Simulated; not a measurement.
# Co: other elements on the same sites, part 2 of 4

The structure type of Co is kept and its elements are changed: Co → Pb. Wanted are volume, gap and formation energy of each.

DFT PBE, scalar-relativistic, plane waves, PAW.

### Step 4. Changing settings: mp_grid.grid [12, 12, 4]

File input.yaml:

```yaml
crystal:
  lattice:
    - [2.4915950684, 0.0, 0.0]
    - [-1.2457975342, 2.1577846251, 0.0]
    - [0.0, 0.0, 8.0933175893]
  atoms:
    - { symbol: Co, position: [0.0, 0.0, 0.0], spin: 1.93 }
    - { symbol: Co, position: [0.3333333333, 0.6666666667, 0.25], spin: 1.95 }
    - { symbol: Co, position: [0.0, 0.0, 0.5], spin: 1.93 }
    - { symbol: Co, position: [0.6666666667, 0.3333333333, 0.75], spin: 1.95 }
basis:
  ecutwfc: 420
kpoints:
  mp_grid: { grid: [12, 12, 4] }
hamiltonian:
  xc: pbe
scf:
  occupations: { method: gaussian, width: 0.1 }
output:
  forces: true
  eigenvalues: true
  stress: true
magnetization:
  spin_polarized: true
```

The run is started by

```
> dft run input.yaml --threads 1 --pin off --max-ram 2560MiB --backend cpu --events-out ev --progress --plain --runs-dir out
```

Output:

```text
Warning: RAYON_NUM_THREADS=1 ignored (pool sized by the plan → 1); use --threads N
Engine: dft, aarch64-unknown-linux-gnu
Pseudopotentials: kind: paw
Pseudopotential: Co, paw, valence charge 17, recommended cutoff 420 eV (normal), Co.paw
Functional definition: PBE
  parameter kappa = 0.804
  parameter beta = 0.06672455060314922
  exchange = pbe_x(kappa = kappa, mu = beta*pi^2/3)
  correlation = pbe_c(beta = beta)
Crystal: 4 atoms, lattice volume = 43.512 Å³
Basis set: ecut = 420 eV, 825 PW (Γ), exchange–correlation on 36×36×120 points (8 copies of the dense FFT grid, shifted against one another)
Bands: 46, of which v1, the nominal top of the filled ones, is band 34 counted from 1 (33 counted from 0)
Symmetry: 24 space group operations
Space group: P63/mmc (ITA 194), of the structure as read, at distance tolerance 3.5e-5 Å
Magnetic group: BNS 194.263 (UNI 1493), of the structure as read, at distance tolerance 3.5e-5 Å
k-points: 57 of 576
Non-local potential: Co, projectors of the file, l = 0: 3, l = 1: 2, l = 2: 3, l = 3: 1
PAW form: soft (Blöchl's): semilocal exchange-correlation on the pseudo side does not see the compensation charge
PAW one-centre angular grid: Co, 590 points (default); XC on 64 Gauss nodes
Initial density: superposition of atomic densities (chi_scale 0.1, normalization cell)
Starting moments: Σ|m| = 7.76 μB on 4 of 4 sites
Initial wavefunctions: pseudopotential atomic-orbital guess
Functional: x = pbe(κ = 0.804, μ = 0.2195149727645171), c = pbe(β = 0.06672455060314922)
SCF iter   1: F=—  HF=-20503.358387 eV  |F-HF|=—  |Δ(HF+E_count)|=         —  Δρ=9.01e-2 (↑4.59e-2 ↓9.01e-2)  dr2=4.57e0  dr2_m=2.35e-1  M=7.051 μB ∫|m|=7.328 μB  β_m=0.30  ethr=3.10e-3  ⟨swp⟩=5.8  Hψ=17058  notcnv=0  defer=92
Mixer restart at iter 1: flushing history
preconditioner: auto → Kerker (q_TF=auto, 2.939 Å⁻¹)  [metal: Δε(μ)=0.007 eV  Ē_g=9.088 eV  σ=0.100 eV  W_gap=0.04  n_scr=12 (ndim 8)  ℏωp=33.8 eV  f_vac=0.000  D(μ)=2.72/eV (n_scr^D=38)]
spin=Collinear: Kerker preconditioning applied to the charge; magnetization (m = ρ↑ − ρ↓) channel mixes plain (no charge-response kernel on spin).
SCF iter   2: F=—  HF=-20501.961984 eV  |F-HF|=—  |Δ(HF+E_count)|=    1.40e0  Δρ=3.59e-2 (↑1.30e-2 ↓3.59e-2)  dr2=3.11e-1  dr2_m=1.99e-1  M=7.050 μB ∫|m|=7.416 μB  β_m=0.36  ethr=3.10e-3  ⟨swp⟩=2.3  Hψ=8492  notcnv=0  defer=502
SCF iter   3: F=—  HF=-20503.111830 eV  |F-HF|=—  |Δ(HF+E_count)|=    1.15e0  Δρ=1.88e-2 (↑1.88e-2 ↓9.82e-3)  dr2=2.99e-2  dr2_m=6.59e-2  M=6.955 μB ∫|m|=7.409 μB  β_m=0.57  ethr=4.57e-4  ⟨swp⟩=2.0  Hψ=6110  notcnv=0  defer=502
SCF iter   4: F=—  HF=-20504.286640 eV  |F-HF|=—  |Δ(HF+E_count)|=    1.17e0  Δρ=1.47e-2 (↑1.47e-2 ↓1.07e-2)  dr2=1.44e-1  dr2_m=5.09e-3  M=6.802 μB ∫|m|=7.344 μB  β_m=0.79  ethr=4.39e-5  ⟨swp⟩=2.0  Hψ=10037  notcnv=0  defer=503
SCF iter   5: F=—  HF=-20504.575489 eV  |F-HF|=—  |Δ(HF+E_count)|=   2.89e-1  Δρ=5.06e-3 (↑5.06e-3 ↓3.67e-3)  dr2=2.18e-2  dr2_m=5.88e-4  M=6.704 μB ∫|m|=7.294 μB  β_m=0.89  ethr=4.39e-5  ⟨swp⟩=2.0  Hψ=10085  notcnv=0  defer=503
SCF iter   6: F=—  HF=-20504.594064 eV  |F-HF|=—  |Δ(HF+E_count)|=   1.86e-2  Δρ=2.77e-3 (↑2.35e-3 ↓2.77e-3)  dr2=6.55e-3  dr2_m=8.73e-5  M=6.678 μB ∫|m|=7.287 μB  β_m=0.70  ethr=3.21e-5  ⟨swp⟩=2.0  Hψ=8429  notcnv=0  defer=505
SCF iter   7: F=—  HF=-20504.593311 eV  |F-HF|=—  |Δ(HF+E_count)|=   7.52e-4  Δρ=7.31e-4 (↑5.07e-4 ↓7.31e-4)  dr2=2.78e-4  dr2_m=1.32e-5  M=6.671 μB ∫|m|=7.286 μB  β_m=0.77  ethr=9.63e-6  ⟨swp⟩=2.0  Hψ=7699  notcnv=0  defer=502
SCF iter   8: F=—  HF=-20504.593562 eV  |F-HF|=—  |Δ(HF+E_count)|=   2.51e-4  Δρ=2.36e-4 (↑1.78e-4 ↓2.36e-4)  dr2=3.26e-5  dr2_m=2.60e-6  M=6.673 μB ∫|m|=7.289 μB  β_m=0.88  ethr=4.09e-7  ⟨swp⟩=2.0  Hψ=7115  notcnv=0  defer=502
SCF iter   9: F=—  HF=-20504.593593 eV  |F-HF|=—  |Δ(HF+E_count)|=   3.11e-5  Δρ=1.50e-4 (↑4.88e-5 ↓1.50e-4)  dr2=1.39e-5  dr2_m=1.21e-6  M=6.674 μB ∫|m|=7.290 μB  β_m=0.94  ethr=4.79e-8  ⟨swp⟩=2.0  Hψ=8922  notcnv=0  defer=501
SCF iter  10: F=—  HF=-20504.593593 eV  |F-HF|=—  |Δ(HF+E_count)|=   4.07e-7  Δρ=5.09e-5 (↑1.16e-5 ↓5.09e-5)  dr2=7.81e-7  dr2_m=2.33e-7  M=6.674 μB ∫|m|=7.290 μB  β_m=0.97  ethr=2.05e-8  ⟨swp⟩=1.9  Hψ=6200  notcnv=0  defer=501
SCF iter  11: F=—  HF=-20504.593593 eV  |F-HF|=—  |Δ(HF+E_count)|=   2.31e-7  Δρ=3.78e-5 (↑1.25e-5 ↓3.78e-5)  dr2=7.11e-7  dr2_m=9.10e-8  M=6.674 μB ∫|m|=7.290 μB  β_m=0.99  ethr=1.15e-9  ⟨swp⟩=2.6  Hψ=8436  notcnv=0  defer=501
SCF iter  12: F=—  HF=-20504.593593 eV  |F-HF|=—  |Δ(HF+E_count)|=   7.26e-9  Δρ=1.24e-5 (↑8.30e-6 ↓1.24e-5)  dr2=1.17e-7  dr2_m=2.82e-9  M=6.674 μB ∫|m|=7.290 μB  β_m=0.99  ethr=1.05e-9  ⟨swp⟩=2.0  Hψ=6856  notcnv=0  defer=501
SCF iter  13: F=—  HF=-20504.593593 eV  |F-HF|=—  |Δ(HF+E_count)|=   8.61e-9  Δρ=5.26e-6 (↑2.84e-6 ↓5.26e-6)  dr2=1.60e-8  dr2_m=8.03e-10  M=6.674 μB ∫|m|=7.290 μB  β_m=0.99  ethr=1.72e-10  ⟨swp⟩=2.0  Hψ=7300  notcnv=0  defer=501
SCF iter  14: F=-20504.593593 eV  HF=-20504.593593 eV  |F-HF|=1.80e-9  |Δ(HF+E_count)|=   1.04e-9  Δρ=1.86e-6 (↑9.93e-7 ↓1.86e-6)  dr2=2.28e-9  dr2_m=1.06e-10  M=6.674 μB ∫|m|=7.290 μB  ethr=2.35e-11  ⟨swp⟩=6.9  Hψ=19658  notcnv=0
SCF 1 converged in 14 iterations: F = -20504.593593 eV  dr2 = 2.28e-9
SCF converged after 14 iterations
Magnetization: 6.6744 μB (37.3372 up, 30.6628 down)
Absolute magnetization: 7.2922 μB (∫|ρ↑−ρ↓|, with the PAW one-centre terms)
Spin contamination: 0.1096 ħ² per cell (⟨S²⟩ above its minimum at these occupations)
Per-site moments (μB) at R_I (Å): [(1.7294684012907209, 1.024064836140486), (1.7494493873408026, 1.024064836140486), (1.7294684012907218, 1.024064836140486), (1.7494493873408024, 1.024064836140486)]
Free energy (F): -20504.593593 eV
Harris-Foulkes:  -20504.593593 eV  (|F-HF|=1.80e-9)
Internal energy: -20504.574355 eV  (E = F + TS)
E sigma→0 (E₀):  -20504.583974 eV
Entropy (-TS):   -0.019238 eV (-4.809 meV/atom)
Fermi energy:    18.703318 eV
--- Per-component energies (eV) ---
  E_band       = -980.061136
  E_kinetic    = 1814.019626
  E_local      = -11342.870848  (includes V_loc(G=0)·N_el)
  E_nonlocal   = 1816.329867
  E_hartree    = 4753.370777
  E_xc         = -635.986411
  E_vxc        = -820.695066  (∫ρ·V_xc dr)
  E_paw        = -6060.406200  (= ΣΔE_a)
  E_vpaw       = -1953.580697  (= ΣTr[D̂ρ^β])
  E_aug_tail   = 0.000340  (compensation charges beyond the density's cutoff)
  E_ewald      = -10849.031505
  E_smearing   = -0.019238  (= −TS)
  E_closure    = 0.000000  (closes the sum)
  Σ components = -20504.593593   (vs F -20504.593593, Δ=0.00e0)
--- Forces (eV/Å), atoms counted from 1 ---
  atom   1  Co     0.00000000     0.00000000    -0.00000000
  atom   2  Co     0.00000000    -0.00000000     0.00000000
  atom   3  Co     0.00000000     0.00000000     0.00000000
  atom   4  Co     0.00000000     0.00000000     0.00000000
  max |Σ_I F_I| component: 1.16e-18 eV/Å
--- Stress (GPa, compression-positive) ---
        1.232254       0.000000       0.000000
        0.000000       1.232254       0.000000
        0.000000       0.000000      -0.243916
  P = ⅓ Tr σ = 0.7402 GPa (7.402 kbar)
--- Band table (eV; the first three rows and the last of 114) ---
  k-point 0 ↑: bands = ["-77.4726", "-77.4579", "-77.4208", "-77.4059", "-40.8738", "-40.7502", "-40.6664", "-40.5784", "-40.5784", "-40.5600", "-40.5600", "-40.5491", "-40.5491", "-40.5403", "-40.5308", "-40.5308", "9.6163", "11.8354", "11.8639", "13.4522", "15.6479", "15.6801", "15.8774", "15.8774", "15.9131", "15.9131", "15.9857", "16.1767", "16.1767", "16.2460", "16.2460", "16.8272", "16.8272", "17.1524", "17.1524", "17.4814", "17.4814", "17.8752", "17.8752", "18.3968", "24.8390", "33.3647", "33.3663", "40.2024", "40.8137", "41.7119"]
  k-point 1 ↑: bands = ["-77.4709", "-77.4607", "-77.4179", "-77.4076", "-40.8621", "-40.7827", "-40.6335", "-40.5767", "-40.5767", "-40.5650", "-40.5650", "-40.5524", "-40.5442", "-40.5442", "-40.5325", "-40.5325", "9.7730", "10.9553", "12.7035", "13.4145", "15.7027", "15.9052", "15.9052", "15.9191", "15.9426", "15.9426", "15.9429", "16.1313", "16.1313", "16.1946", "16.1946", "16.8861", "16.8861", "17.1086", "17.1086", "17.5539", "17.5539", "17.7980", "17.8270", "17.8270", "25.7480", "30.4696", "36.3965", "40.2934", "40.6994", "41.5148"]
  k-point 2 ↑: bands = ["-77.4663", "-77.4663", "-77.4122", "-77.4122", "-40.8292", "-40.8292", "-40.5861", "-40.5861", "-40.5718", "-40.5718", "-40.5718", "-40.5718", "-40.5373", "-40.5373", "-40.5373", "-40.5373", "10.2321", "10.2321", "13.2274", "13.2274", "15.8316", "15.8316", "15.9644", "15.9644", "15.9644", "15.9644", "16.1043", "16.1043", "16.1043", "16.1043", "16.6983", "16.6983", "17.0048", "17.0048", "17.0048", "17.0048", "17.7011", "17.7011", "17.7011", "17.7011", "27.8444", "27.8444", "39.3691", "39.3691", "40.5393", "40.5393"]
  k-point 56 ↓: bands = ["-75.2809", "-75.2809", "-75.2708", "-75.2708", "-38.7228", "-38.7228", "-38.6991", "-38.6991", "-38.6575", "-38.6575", "-38.6461", "-38.6461", "-38.5552", "-38.5552", "-38.5396", "-38.5396", "15.8356", "15.8356", "15.9216", "15.9216", "15.9290", "15.9290", "16.0287", "16.0287", "17.0213", "17.0213", "17.1178", "17.1178", "18.4616", "18.4616", "18.9973", "18.9973", "19.6801", "19.6801", "19.7748", "19.7748", "24.2751", "24.2751", "24.7852", "24.7852", "25.4054", "25.4054", "28.2313", "28.2313", "29.9628", "29.9628"]
```

Wall time 19 s (1 thread of Arm Neoverse V2, shared host); peak memory 0.51 GiB.

| run | ending | energy change | pressure (GPa) | gap (eV) | abs. moment (μB) | force (eV/Å) | cycles | time |
| --- | --- | --- | --- | --- | --- | --- | --- | --- |
| step 3 | converged | 0 | 0.0 | 0.00 | 7.15 | 0.00 | - | 4.5 min |
| variant | converged | +1.3 meV/atom | 0.7 | 0.00 | 7.29 | 0.00 | 14 | 19 s |

Changing the k-point mesh moves the energy by +1.3 meV/atom, and the pressure goes from 0.0 to 0.7 GPa and the absolute moment goes from 7.15 to 7.29 μB. The energy is not variational in the mesh, so the sign tells nothing.

### Step 5. The substitution Co → Pb

Pb starts from the relaxed positions of Co, with all lengths scaled by 1.105, a guess from tabulated radii.

### Step 6. Probe: one point at the start (Pb)

File input.yaml:

```yaml
crystal:
  lattice:
    - [2.7522811333, 0.0, 0.0]
    - [-1.3761405667, 2.3835453798, 0.0]
    - [0.0, 0.0, 8.9400904624]
  atoms:
    - { symbol: Pb, position: [0.0, 0.0, 0.0] }
    - { symbol: Pb, position: [0.3333333333, 0.6666666667, 0.25] }
    - { symbol: Pb, position: [0.0, 0.0, 0.5] }
    - { symbol: Pb, position: [0.6666666667, 0.3333333333, 0.75] }
basis:
  ecutwfc: 420
kpoints:
  mp_grid: { grid: [6, 6, 2] }
hamiltonian:
  xc: pbe
scf:
  occupations: { method: gaussian, width: 0.1 }
output:
  forces: true
  stress: true
  eigenvalues: true
```

The run is started by

```
> dft run input.yaml --threads 1 --pin off --max-ram 2560MiB --backend cpu --events-out ev --progress --plain --runs-dir out
```

Output, cut to the lines that bear on the results:

```text
Warning: RAYON_NUM_THREADS=1 ignored (pool sized by the plan → 1); use --threads N
[...]
[... 1 set-up line as earlier in the session ...]
Pseudopotential: Pb, paw, valence charge 14, recommended cutoff 420 eV (normal), Pb.paw
[... 1 set-up line as earlier in the session ...]
[...]
Crystal: 4 atoms, lattice volume = 58.649 Å³
Basis set: ecut = 420 eV, 1151 PW (Γ), exchange–correlation on 40×40×120 points (8 copies of the dense FFT grid, shifted against one another)
[...]
--- Forces (eV/Å), atoms counted from 1 ---
  atom   1  Pb     0.00000000    -0.00000000    -0.00000000
  atom   2  Pb     0.00000000     0.00000000     0.00000000
  atom   3  Pb    -0.00000000     0.00000000     0.00000000
  atom   4  Pb    -0.00000000     0.00000000     0.00000000
[...]
--- Stress (GPa, compression-positive) ---
      208.318761       0.000000       0.000000
        0.000000     208.318761       0.000000
        0.000000       0.000000     207.955081
  P = ⅓ Tr σ = 208.1975 GPa (2081.975 kbar)
--- Band table (eV; the first three rows and the last of 14) ---
[...]
```

Run time: 1.7 s. Hardware: 1 thread of Arm Neoverse V2, shared host; peak memory 0.31 GiB.

From the probe: pressure 208.2 GPa, largest force 0.00 eV/Å, gap on this mesh none (metal). With stress or forces this large, a rough relaxation on a coarse mesh goes ahead of the careful one.

(Continued in part 3 of 4.)
